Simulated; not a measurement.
# SiC: symmetry broken, then relaxed, part 2 of 3

Aim: for SiC, break the symmetry and see whether a relaxation comes back.

DFT PBE, scalar-relativistic, plane waves, PAW. Earlier steps stand in the parts before.

## (7) Relaxation of the disturbed structure

The COD entry's cell or inner coordinates are ideal or old and differ from later refinements, so a difference from it is no clean test against experiment.

Input file input.yaml:

```yaml
crystal:
  lattice:
    - [2.8866790682, -0.1530739024, 0.4609385913]
    - [-1.5759054223, 2.597811073, -0.6133439437]
    - [2.261719099, -2.1693097799, 16.0701858929]
  atoms:
    - { symbol: Si, position: [-0.0240385613, -0.009883251, 0.1315593199] }
    - { symbol: Si, position: [-0.0453656399, -0.0438491467, 0.6161615005] }
    - { symbol: Si, position: [0.3619246562, 0.6137765029, 0.2966461256] }
    - { symbol: Si, position: [0.6218379245, 0.3690939823, 0.7957131481] }
    - { symbol: Si, position: [0.4022437751, 0.6940904784, 0.9568974202] }
    - { symbol: Si, position: [0.7171011566, 0.3677087288, 0.4514992841] }
    - { symbol: C, position: [0.045268717, 0.0091782979, 0.9866450126] }
    - { symbol: C, position: [0.0128564828, 0.0168197085, 0.5090185755] }
    - { symbol: C, position: [0.263897617, 0.6299302543, 0.1696575562] }
    - { symbol: C, position: [0.5989387867, 0.2635341146, 0.6501064302] }
    - { symbol: C, position: [0.3668641378, 0.7346015143, 0.843920195] }
    - { symbol: C, position: [0.6784709477, 0.3549988157, 0.3421754323] }
basis:
  ecutwfc: 420
kpoints:
  mp_grid: { grid: [12, 12, 2] }
hamiltonian:
  xc: pbe
scf:
  occupations: { method: gaussian, width: 0.05 }
output:
  forces: true
  stress: true
  eigenvalues: true
relax:
  adjacent_minimum: "off"
  f_tol: 0.01
  max_steps: 80
  cell: { stress_tol: 0.1 }
```

Command:

```sh
> dft run input.yaml --threads 2 --pin off --max-ram 5120MiB --backend cpu --events-out ev --progress --plain --runs-dir out
```

Log:

```text
Warning: RAYON_NUM_THREADS=2 ignored (pool sized by the plan → 2); use --threads N
Engine: dft, x86_64-unknown-linux-gnu
Pseudopotentials: kind: paw
Pseudopotential: Si, paw, valence charge 4, recommended cutoff 420 eV (normal), Si.paw
Pseudopotential: C, paw, valence charge 4, recommended cutoff 420 eV (normal), C.paw
Functional definition: PBE
  parameter kappa = 0.804
  parameter beta = 0.06672455060314922
  exchange = pbe_x(kappa = kappa, mu = beta*pi^2/3)
  correlation = pbe_c(beta = beta)
Crystal: 12 atoms, lattice volume = 111.874 Å³
Basis set: ecut = 420 eV, 2173 PW (Γ), exchange–correlation on 40×48×240 points (8 copies of the dense FFT grid, shifted against one another)
Bands: 36, of which v1, the nominal top of the filled ones, is band 24 counted from 1 (23 counted from 0)
Symmetry: 1 space group operations
Space group: P1 (ITA 1), of the structure as read, at distance tolerance 4.8e-5 Å
k-points: 148 of 288 (time reversal used)
Non-local potential: Si, projectors of the file, l = 0: 2, l = 1: 2, l = 2: 2
Non-local potential: C, projectors of the file, l = 0: 2, l = 1: 2, l = 2: 1
PAW form: soft (Blöchl's): semilocal exchange-correlation on the pseudo side does not see the compensation charge
PAW one-centre angular grid: Si, 110 points (default); XC on 64 Gauss nodes
PAW one-centre angular grid: C, 110 points (default); XC on 64 Gauss nodes
Initial density: superposition of atomic densities (neutral atoms: chi_scale 0, normalization atom), corrected by the library's trained network
Initial wavefunctions: pseudopotential atomic-orbital guess
Functional: x = pbe(κ = 0.804, μ = 0.2195149727645171), c = pbe(β = 0.06672455060314922)
SCF iter   1: F=—  HF=-5307.067961 eV  |F-HF|=—  |Δ(HF+E_count)|=         —  Δρ=9.10e-3  dr2=6.68e-1  ethr=1.77e-3  ⟨swp⟩=6.4  Hψ=27894  notcnv=0  defer=206
preconditioner: auto → Kerker (q_TF=auto, 2.369 Å⁻¹)  [metal: Δε(μ)=0.011 eV  Ē_g=11.476 eV  σ=0.050 eV  W_gap=0.12  n_scr=12 (ndim 8)  ℏωp=24.3 eV  f_vac=0.000  D(μ)=3.27/eV (n_scr^D=10)]
SCF iter   2: F=—  HF=-5307.047183 eV  |F-HF|=—  |Δ(HF+E_count)|=   2.08e-2  Δρ=5.38e-3  dr2=3.80e-1  ethr=1.39e-3  ⟨swp⟩=1.0  Hψ=6512  notcnv=0  defer=258
SCF iter   3: F=—  HF=-5307.025141 eV  |F-HF|=—  |Δ(HF+E_count)|=   2.20e-2  Δρ=1.55e-3  dr2=4.89e-2  ethr=7.91e-4  ⟨swp⟩=1.1  Hψ=4460  notcnv=0  defer=348
SCF iter   4: F=—  HF=-5307.022024 eV  |F-HF|=—  |Δ(HF+E_count)|=   3.12e-3  Δρ=6.63e-4  dr2=2.10e-3  ethr=1.02e-4  ⟨swp⟩=1.2  Hψ=4600  notcnv=0  defer=449
SCF iter   5: F=—  HF=-5307.021834 eV  |F-HF|=—  |Δ(HF+E_count)|=   1.90e-4  Δρ=1.71e-4  dr2=1.19e-4  ethr=4.37e-6  ⟨swp⟩=1.2  Hψ=5269  notcnv=0  defer=629
SCF iter   6: F=—  HF=-5307.021827 eV  |F-HF|=—  |Δ(HF+E_count)|=   7.60e-6  Δρ=4.03e-5  dr2=6.23e-6  ethr=2.48e-7  ⟨swp⟩=2.6  Hψ=7163  notcnv=0  defer=629
SCF iter   7: F=—  HF=-5307.021822 eV  |F-HF|=—  |Δ(HF+E_count)|=   4.54e-6  Δρ=9.94e-6  dr2=3.92e-7  ethr=1.30e-8  ⟨swp⟩=1.4  Hψ=5570  notcnv=0  defer=885
SCF iter   8: F=-5307.021822 eV  HF=-5307.021822 eV  |F-HF|=3.07e-8  |Δ(HF+E_count)|=   5.46e-8  Δρ=2.66e-6  dr2=3.71e-8  ethr=2.08e-10  ⟨swp⟩=11.2  Hψ=26678  notcnv=0
SCF 1 converged in 8 iterations: F = -5307.021822 eV  dr2 = 3.71e-8
relax step   1: F+E_penalty+E_count = -5307.02182216 eV  Δ(F+E_penalty+E_count) = +0.000e0 eV  max|allowed force component| = 8.371e0 eV/Å  Δτ_max = 0.0000 Å  P = +48.486 GPa  Ω = 111.874 Å³  (8 SCF iters, dr2 threshold 1.00e-7 eV, accepted)
Crystal: 12 atoms, lattice volume = 118.263 Å³
Basis set: ecut = 420 eV, 2281 PW (Γ), exchange–correlation on 40×48×240 points (8 copies of the dense FFT grid, shifted against one another)
Initial density: handed on by an earlier stage of this run
Initial wavefunctions: those handed on with the density
iter 1 solved again at ethr=1.40e-3 eV; its pass at ethr=3.10e-3 eV (dr2=6.71e-1 eV) is discarded
SCF iter   1: F=—  HF=-5313.359805 eV  |F-HF|=—  |Δ(HF+E_count)|=         —  Δρ=2.10e-2  dr2=6.71e-1  ethr=1.40e-3  ⟨swp⟩=2.1  Hψ=30906  notcnv=0
preconditioner: auto → Kerker (q_TF=auto, 2.348 Å⁻¹)  [metal: Δε(μ)=0.006 eV  Ē_g=11.316 eV  σ=0.050 eV  W_gap=0.07  n_scr=10 (ndim 8)  ℏωp=23.7 eV  f_vac=0.000  D(μ)=1.56/eV (n_scr^D=6)]
SCF iter   2: F=—  HF=-5313.226755 eV  |F-HF|=—  |Δ(HF+E_count)|=   1.33e-1  Δρ=1.05e-2  dr2=2.21e-1  ethr=1.40e-3  ⟨swp⟩=1.6  Hψ=5549  notcnv=0
SCF iter   3: F=—  HF=-5313.180321 eV  |F-HF|=—  |Δ(HF+E_count)|=   4.64e-2  Δρ=1.71e-3  dr2=4.35e-2  ethr=4.60e-4  ⟨swp⟩=3.4  Hψ=10087  notcnv=0
SCF iter   4: F=—  HF=-5313.177517 eV  |F-HF|=—  |Δ(HF+E_count)|=   2.80e-3  Δρ=7.69e-4  dr2=1.83e-2  ethr=9.06e-5  ⟨swp⟩=1.0  Hψ=5608  notcnv=0  defer=3
SCF iter   5: F=—  HF=-5313.175786 eV  |F-HF|=—  |Δ(HF+E_count)|=   1.73e-3  Δρ=5.09e-4  dr2=2.06e-3  ethr=3.82e-5  ⟨swp⟩=1.0  Hψ=5338  notcnv=0  defer=13
SCF iter   6: F=—  HF=-5313.175597 eV  |F-HF|=—  |Δ(HF+E_count)|=   1.90e-4  Δρ=2.98e-4  dr2=2.97e-4  ethr=4.29e-6  ⟨swp⟩=1.9  Hψ=6331  notcnv=0  defer=17
SCF iter   7: F=—  HF=-5313.175545 eV  |F-HF|=—  |Δ(HF+E_count)|=   5.16e-5  Δρ=6.64e-5  dr2=1.90e-5  ethr=6.18e-7  ⟨swp⟩=2.3  Hψ=7572  notcnv=0  defer=57
SCF iter   8: F=—  HF=-5313.175544 eV  |F-HF|=—  |Δ(HF+E_count)|=   8.17e-7  Δρ=2.09e-5  dr2=4.07e-6  ethr=3.95e-8  ⟨swp⟩=2.3  Hψ=7542  notcnv=0  defer=57
SCF iter   9: F=-5313.175544 eV  HF=-5313.175544 eV  |F-HF|=5.70e-7  |Δ(HF+E_count)|=   2.15e-7  Δρ=1.11e-5  dr2=6.43e-7  ethr=2.50e-9  ⟨swp⟩=9.2  Hψ=25736  notcnv=0
SCF 2 converged in 9 iterations: F = -5313.175544 eV  dr2 = 6.43e-7
relax step   2: F+E_penalty+E_count = -5313.17554351 eV  Δ(F+E_penalty+E_count) = -6.154e0 eV  max|allowed force component| = 5.228e0 eV/Å  Δτ_max = 0.0631 Å  P = +24.631 GPa  Ω = 118.263 Å³  energy of the carried Pulay correction = -1.118e-2 eV  (9 SCF iters, dr2 threshold 1.20e-6 eV, accepted)
Crystal: 12 atoms, lattice volume = 121.234 Å³
Basis set: ecut = 420 eV, 2321 PW (Γ), exchange–correlation on 40×48×240 points (8 copies of the dense FFT grid, shifted against one another)
iter 1 solved again at ethr=1.40e-3 eV; its pass at ethr=3.10e-3 eV (dr2=6.74e-1 eV) is discarded
SCF iter   1: F=—  HF=-5318.425889 eV  |F-HF|=—  |Δ(HF+E_count)|=         —  Δρ=2.16e-2  dr2=6.76e-1  ethr=1.40e-3  ⟨swp⟩=2.1  Hψ=31859  notcnv=0
preconditioner: auto → Kerker (q_TF=auto, 2.338 Å⁻¹)  [metal: Δε(μ)=0.005 eV  Ē_g=11.529 eV  σ=0.050 eV  W_gap=0.05  n_scr=10 (ndim 8)  ℏωp=23.4 eV  f_vac=0.000  D(μ)=0.86/eV (n_scr^D=4)]
SCF iter   2: F=—  HF=-5318.290372 eV  |F-HF|=—  |Δ(HF+E_count)|=   1.36e-1  Δρ=1.17e-2  dr2=2.44e-1  ethr=1.40e-3  ⟨swp⟩=1.2  Hψ=5359  notcnv=0
SCF iter   3: F=—  HF=-5318.230910 eV  |F-HF|=—  |Δ(HF+E_count)|=   5.95e-2  Δρ=1.50e-3  dr2=3.16e-2  ethr=5.09e-4  ⟨swp⟩=3.6  Hψ=10289  notcnv=0
SCF iter   4: F=—  HF=-5318.229147 eV  |F-HF|=—  |Δ(HF+E_count)|=   1.76e-3  Δρ=6.69e-4  dr2=1.43e-2  ethr=6.58e-5  ⟨swp⟩=1.0  Hψ=5360  notcnv=0  defer=2
SCF iter   5: F=—  HF=-5318.227918 eV  |F-HF|=—  |Δ(HF+E_count)|=   1.23e-3  Δρ=4.57e-4  dr2=1.83e-3  ethr=2.97e-5  ⟨swp⟩=1.1  Hψ=5368  notcnv=0  defer=7
SCF iter   6: F=—  HF=-5318.227769 eV  |F-HF|=—  |Δ(HF+E_count)|=   1.49e-4  Δρ=2.67e-4  dr2=4.42e-4  ethr=3.80e-6  ⟨swp⟩=1.5  Hψ=5486  notcnv=0  defer=10
SCF iter   7: F=—  HF=-5318.227730 eV  |F-HF|=—  |Δ(HF+E_count)|=   3.90e-5  Δρ=1.07e-4  dr2=9.03e-5  ethr=9.20e-7  ⟨swp⟩=2.6  Hψ=7189  notcnv=0  defer=12
SCF iter   8: F=—  HF=-5318.227722 eV  |F-HF|=—  |Δ(HF+E_count)|=   7.96e-6  Δρ=3.16e-5  dr2=1.53e-5  ethr=1.88e-7  ⟨swp⟩=1.1  Hψ=5298  notcnv=0  defer=14
SCF iter   9: F=—  HF=-5318.227721 eV  |F-HF|=—  |Δ(HF+E_count)|=   1.09e-6  Δρ=1.48e-5  dr2=2.82e-6  ethr=3.19e-8  ⟨swp⟩=1.0  Hψ=5109  notcnv=0  defer=14
SCF iter  10: F=-5318.227721 eV  HF=-5318.227721 eV  |F-HF|=4.42e-7  |Δ(HF+E_count)|=   1.11e-7  Δρ=6.73e-6  dr2=4.74e-7  ethr=2.50e-9  ⟨swp⟩=8.0  Hψ=23451  notcnv=0
SCF 3 converged in 10 iterations: F = -5318.227721 eV  dr2 = 4.74e-7
relax step   3: F+E_penalty+E_count = -5318.22772061 eV  Δ(F+E_penalty+E_count) = -5.052e0 eV  max|allowed force component| = 2.306e0 eV/Å  Δτ_max = 0.0915 Å  P = +10.937 GPa  Ω = 121.234 Å³  energy of the carried Pulay correction = -1.617e-2 eV  (10 SCF iters, dr2 threshold 1.20e-6 eV, accepted)
[... from here on, the SCF cycles and remarks between the steps are left out ...]
relax step   4: F+E_penalty+E_count = -5321.09627568 eV  Δ(F+E_penalty+E_count) = -2.869e0 eV  max|allowed force component| = 1.073e0 eV/Å  Δτ_max = 0.0776 Å  P = +6.436 GPa  Ω = 121.818 Å³  energy of the carried Pulay correction = -1.714e-2 eV  (7 SCF iters, dr2 threshold 1.20e-6 eV, accepted)
relax step   5: F+E_penalty+E_count = -5322.35371838 eV  Δ(F+E_penalty+E_count) = -1.257e0 eV  max|allowed force component| = 7.658e-1 eV/Å  Δτ_max = 0.0649 Å  P = +4.907 GPa  Ω = 122.320 Å³  energy of the carried Pulay correction = -1.796e-2 eV  (7 SCF iters, dr2 threshold 1.20e-6 eV, accepted)
relax step   6: F+E_penalty+E_count = -5322.65921963 eV  Δ(F+E_penalty+E_count) = -3.055e-1 eV  max|allowed force component| = 4.735e-2 eV/Å  Δτ_max = 0.0987 Å  P = +1.168 GPa  Ω = 124.204 Å³  energy of the carried Pulay correction = -2.103e-2 eV  (6 SCF iters, dr2 threshold 1.20e-6 eV, accepted)
relax step   7: F+E_penalty+E_count = -5322.66099848 eV  Δ(F+E_penalty+E_count) = -1.779e-3 eV  max|allowed force component| = 7.248e-3 eV/Å  Δτ_max = 0.0055 Å  P = +0.089 GPa  Ω = 124.780 Å³  energy of the carried Pulay correction = -2.196e-2 eV  (6 SCF iters, dr2 threshold 1.20e-6 eV, accepted)
relax step   8: F+E_penalty+E_count = -5322.66094018 eV  Δ(F+E_penalty+E_count) = +5.830e-5 eV  max|allowed force component| = 9.978e-4 eV/Å  Δτ_max = 0.0007 Å  P = +0.001 GPa  Ω = 124.829 Å³  energy of the carried Pulay correction = -2.204e-2 eV  (6 SCF iters, dr2 threshold 4.03e-8 eV, accepted)
relax step   9: F+E_penalty+E_count = -5322.95429627 eV  Δ(F+E_penalty+E_count) = -2.934e-1 eV  max|allowed force component| = 1.578e-2 eV/Å  Δτ_max = 0.0000 Å  P = +1.999 GPa  Ω = 124.829 Å³  stress off target by 3.86e0 GPa  SCF on the basis re-selected at this cell (its energy is not comparable with the rows above)  (8 SCF iters)
relax step  10: F+E_penalty+E_count = -5322.96746898 eV  Δ(F+E_penalty+E_count) = -1.317e-2 eV  max|allowed force component| = 4.360e-3 eV/Å  Δτ_max = 0.0040 Å  P = +0.102 GPa  Ω = 125.919 Å³  energy of the carried Pulay correction = -2.014e-3 eV  (6 SCF iters, dr2 threshold 1.20e-6 eV, accepted)
relax step  11: F+E_penalty+E_count = -5322.96740209 eV  Δ(F+E_penalty+E_count) = +6.689e-5 eV  max|allowed force component| = 4.298e-4 eV/Å  Δτ_max = 0.0003 Å  P = +0.002 GPa  Ω = 125.978 Å³  energy of the carried Pulay correction = -2.127e-3 eV  (6 SCF iters, dr2 threshold 1.15e-7 eV, accepted)
iter 1 solved again at ethr=8.57e-8 eV; its pass at ethr=3.10e-3 eV (dr2=4.12e-5 eV) is discarded
SCF iter   1: F=—  HF=-5322.969718 eV  |F-HF|=—  |Δ(HF+E_count)|=         —  Δρ=5.06e-5  dr2=4.52e-7  ethr=8.57e-8  ⟨swp⟩=3.1  Hψ=42854  notcnv=0
preconditioner: auto → none  [insulator: Δε(μ)=2.031 eV  Ē_g=11.845 eV  σ=0.050 eV  W_gap=1.00  n_scr=10 (ndim 8)  ℏωp=22.9 eV  f_vac=0.000  D(μ)=0.00/eV (n_scr^D=0)  ε∞_Penn≈4.7]
SCF iter   2: F=—  HF=-5322.969585 eV  |F-HF|=—  |Δ(HF+E_count)|=   1.33e-4  Δρ=2.54e-5  dr2=9.44e-8  ethr=9.41e-10  ⟨swp⟩=2.0  Hψ=8857  notcnv=0
SCF iter   3: F=—  HF=-5322.969585 eV  |F-HF|=—  |Δ(HF+E_count)|=   4.71e-7  Δρ=4.00e-6  dr2=3.32e-9  ethr=1.97e-10  ⟨swp⟩=2.0  Hψ=8863  notcnv=0
iter 4 did not close the SCF: its close was put off for the readings that it lacked (scf_convergence_deferred on its scf_iter line)
SCF iter   4: F=-5322.969585 eV  HF=-5322.969585 eV  |F-HF|=3.64e-12  |Δ(HF+E_count)|=   1.18e-8  Δρ=5.37e-7  dr2=1.96e-10  ethr=6.93e-12  ⟨swp⟩=2.0  Hψ=8880  notcnv=0
iter 5 did not close the SCF: its close was put off for the readings that it lacked (scf_convergence_deferred on its scf_iter line)
SCF iter   5: F=-5322.969585 eV  HF=-5322.969585 eV  |F-HF|=4.73e-11  |Δ(HF+E_count)|=  6.37e-11  Δρ=1.75e-7  dr2=7.13e-11  ethr=1.00e-12  ⟨swp⟩=2.4  Hψ=7859  notcnv=0
SCF iter   6: F=-5322.969585 eV  HF=-5322.969585 eV  |F-HF|=0.00e0  |Δ(HF+E_count)|=  7.28e-12  Δρ=4.28e-8  dr2=1.68e-12  ethr=1.00e-12  ⟨swp⟩=3.7  Hψ=17297  notcnv=0
SCF 12 converged in 6 iterations: F = -5322.969585 eV  dr2 = 1.68e-12
relax step  12: F+E_penalty+E_count = -5322.96958542 eV  Δ(F+E_penalty+E_count) = -2.183e-3 eV  max|allowed force component| = 4.125e-4 eV/Å  Δτ_max = 0.0000 Å  P = +0.010 GPa  Ω = 125.978 Å³  stress off target by 3.53e-2 GPa  SCF on the basis re-selected at this cell (its energy is not comparable with the rows above)  (6 SCF iters)
basis re-selected at this cell: Δ(F+E_penalty+E_count) = -2.183e-3 eV, ΔP = +0.008 GPa vs the last step (what re-selecting the basis moved, of the pressure what is left beyond the Pulay correction that the steps carried, after the strain that the cell walked since its last selection, with what the two solves' SCF thresholds leave and, on support functions, any second-order correction that the steps lacked; it is no measure of the basis error at this ecutwfc). This SCF's stress stands 3.53e-2 GPa from its target on what of the cell is left free (relax.cell.stress_tol is 1.00e-1 GPa) and its largest allowed force component is 4.12e-4 eV/Å (relax.f_tol is 1.00e-2 eV/Å): within both
SCF converged after 6 iterations
Free energy (F): -5322.969585 eV
Harris-Foulkes:  -5322.969585 eV  (|F-HF|=0.00e0)
Internal energy: -5322.969585 eV  (E = F + TS)
E sigma→0 (E₀):  -5322.969585 eV
Fermi energy:    10.356972 eV
--- Per-component energies (eV) ---
  E_band       = 165.162074
  E_kinetic    = 809.606693
  E_local      = -633.354759  (includes V_loc(G=0)·N_el)
  E_nonlocal   = 309.952540
  E_hartree    = 194.019081
  E_xc         = -631.501492
  E_vxc        = -654.248257  (∫ρ·V_xc dr)
  E_paw        = -3672.109124  (= ΣΔE_a)
  E_vpaw       = -54.832368  (= ΣTr[D̂ρ^β])
  E_aug_tail   = 0.000071  (compensation charges beyond the density's cutoff)
  E_ewald      = -1699.582595
  E_smearing   = -0.000000  (= −TS)
  E_closure    = -0.000000  (closes the sum)
  Σ components = -5322.969585   (vs F -5322.969585, Δ=0.00e0)
--- Forces (eV/Å), atoms counted from 1 ---
  atom   1  Si     0.00004889    -0.00010648    -0.00000368
  atom   2  Si     0.00033584    -0.00013833     0.00030825
  atom   3  Si     0.00033858    -0.00028838     0.00018454
  atom   4  Si     0.00041245    -0.00034375    -0.00010347
  atom   5  Si     0.00019938    -0.00016409    -0.00011142
  atom   6  Si     0.00000194    -0.00014006     0.00023428
  atom   7  C     -0.00011471     0.00014335     0.00018364
  atom   8  C     -0.00010369     0.00014977    -0.00003501
  atom   9  C     -0.00026553     0.00024204    -0.00039248
  atom  10  C     -0.00039647     0.00022768    -0.00038807
  atom  11  C     -0.00024622     0.00022262     0.00030356
  atom  12  C     -0.00021056     0.00019574    -0.00017986
  max |Σ_I F_I| component: 2.74e-7 eV/Å
--- Stress (GPa, compression-positive) ---
        0.012656      -0.002884      -0.018006
       -0.002884       0.009590       0.015828
       -0.018006       0.015828       0.007967
  P = ⅓ Tr σ = 0.0101 GPa (0.101 kbar)
--- Band table (eV; the first three rows and the last of 148) ---
  k-point 0: bands = ["-5.9998", "-5.4842", "-5.4493", "-3.9743", "-3.9456", "-2.4875", "0.8370", "3.1451", "3.1832", "6.9247", "6.9514", "8.2011", "8.2013", "8.3876", "8.3877", "8.4941", "8.4943", "8.9607", "8.9609", "9.0412", "9.0413", "9.3065", "9.3418", "9.3419", "14.3888", "14.5607", "14.9625", "15.4607", "15.4713", "15.8726", "16.1808", "16.1811", "16.4111", "16.4115", "16.5998", "16.7095"]
  k-point 1: bands = ["-5.8657", "-5.8657", "-4.8183", "-4.8183", "-3.0178", "-3.0177", "1.5845", "1.5846", "5.0296", "5.0296", "8.2596", "8.2598", "8.2602", "8.2603", "8.5776", "8.5777", "8.7069", "8.7070", "8.7071", "8.7072", "9.2464", "9.2464", "9.2465", "9.2467", "14.4559", "14.4560", "15.1957", "15.1957", "15.8271", "15.8272", "16.2744", "16.2748", "16.2751", "16.2753", "16.6019", "16.6020"]
  k-point 2: bands = ["-5.8806", "-5.3667", "-5.3314", "-3.8626", "-3.8338", "-2.3870", "0.9455", "3.2216", "3.2601", "6.8717", "6.9074", "7.5224", "7.7916", "7.8918", "7.9668", "8.2070", "8.2874", "8.5162", "8.5982", "8.8675", "8.8946", "8.9305", "9.2294", "9.2934", "14.7118", "14.9050", "15.1536", "15.6193", "15.6820", "15.8621", "16.0027", "16.1714", "16.4451", "16.4633", "16.5929", "16.6260"]
  k-point 147: bands = ["-2.5279", "-2.5274", "-2.0181", "-2.0179", "-1.2761", "-1.2755", "1.0005", "1.0012", "1.9076", "1.9080", "2.3069", "2.3078", "5.1865", "5.1882", "5.9040", "5.9052", "6.2435", "6.2437", "7.0084", "7.0086", "7.6371", "7.6389", "8.0424", "8.0426", "11.4109", "11.4118", "12.7545", "12.7547", "14.0942", "14.0959", "14.7953", "14.7964", "16.0611", "16.0630", "16.9198", "16.9199"]
--- Relaxed structure (10 steps of the walk, 10 accepted, 2 SCFs on fresh bases) ---
  F+E_penalty+E_count = -5322.96958542 eV   max|allowed force component| = 4.125e-4 eV/Å   (the final SCF, on the basis selected at the relaxed cell)
  cell:  # Å, volume = 125.9777 Å³
    - [3.0949365073864925, 2.3141854845851184e-5, 0.00016966075806529313]
    - [-1.5474487430904518, 2.680303607054919, -0.000214209349872152]
    - [0.0008396897560483119, -0.0007354695731311978, 15.186441150945047]
  atoms:
    - { symbol: Si, position: [6.315329503733597e-6, -9.12559374488404e-6, 0.125039896149468] }
    - { symbol: Si, position: [2.356907635272837e-6, -9.492091059641893e-6, 0.6250388448676075] }
    - { symbol: Si, position: [0.33333516951644027, 0.6666675432605832, 0.2918178763209588] }
    - { symbol: Si, position: [0.6666598424670724, 0.33333955024486467, 0.7918177140686021] }
    - { symbol: Si, position: [0.33332755564214783, 0.6666679761651404, 0.9583089946179749] }
    - { symbol: Si, position: [0.6666765348494997, 0.33332761469128974, 0.4583085749134647] }
    - { symbol: C, position: [-1.0329324689361093e-5, 9.05647248089221e-6, 0.9996876611549625] }
    - { symbol: C, position: [5.627480347170248e-6, -7.91489701145072e-8, 0.49968751905767533] }
    - { symbol: C, position: [0.3333384771412777, 0.6666611670856953, 0.16683125586755698] }
    - { symbol: C, position: [0.6666672711989724, 0.3333305513813928, 0.6668306318491976] }
    - { symbol: C, position: [0.33332330461365794, 0.6666778000406048, 0.833314993121999] }
    - { symbol: C, position: [0.6666678743781341, 0.33333743749172245, 0.3333160382105339] }
```

It took 3.2 min on 2 threads of Intel Xeon 6975P-C (Granite Rapids), shared host; peak memory 0.81 GiB.

Step by step:

```
step  energy from step 1 (eV/cell)  largest force component (eV/Å)  pressure (GPa)  volume (Å³)
   1                        0.0000                          8.3711           48.49       111.87
   2                       -6.1537                          5.2282           24.63       118.26
   3                      -11.2059                          2.3056           10.94       121.23
   4                      -14.0745                          1.0730            6.44       121.82
   5                      -15.3319                          0.7658            4.91       122.32
   6                      -15.6374                          0.0474            1.17       124.20
   7                      -15.6392                          0.0072            0.09       124.78
   8                      -15.6391                          0.0010            0.00       124.83
   9                      -15.9325                          0.0158            2.00       124.83
  10                      -15.9456                          0.0044            0.10       125.92
  11                      -15.9456                          0.0004            0.00       125.98
  12                      -15.9478                          0.0004            0.01       125.98
```

Step 1 is the start. Steps 9, 12 each repeat the geometry before them on a plane-wave basis chosen anew, so the energy can jump there without any move.

|  | before | after | change |
| --- | --- | --- | --- |
| a (Å) | 2.927 | 3.095 | +5.7 % |
| b (Å) | 3.100 | 3.095 | -0.2 % |
| c (Å) | 16.373 | 15.186 | -7.2 % |
| α (°) | 112.05 | 90.01 | -19.7 % |
| β (°) | 72.68 | 89.99 | +23.8 % |
| γ (°) | 125.19 | 120.00 | -4.1 % |
| volume (Å³/atom) | 9.32 | 10.50 | +12.6 % |
| shortest distance (Å) | 1.554 | 1.894 | +21.9 % |
| space group (0.01 Å) | P1 | P6_3mc | changed |

(Continued in part 3 of 3.)
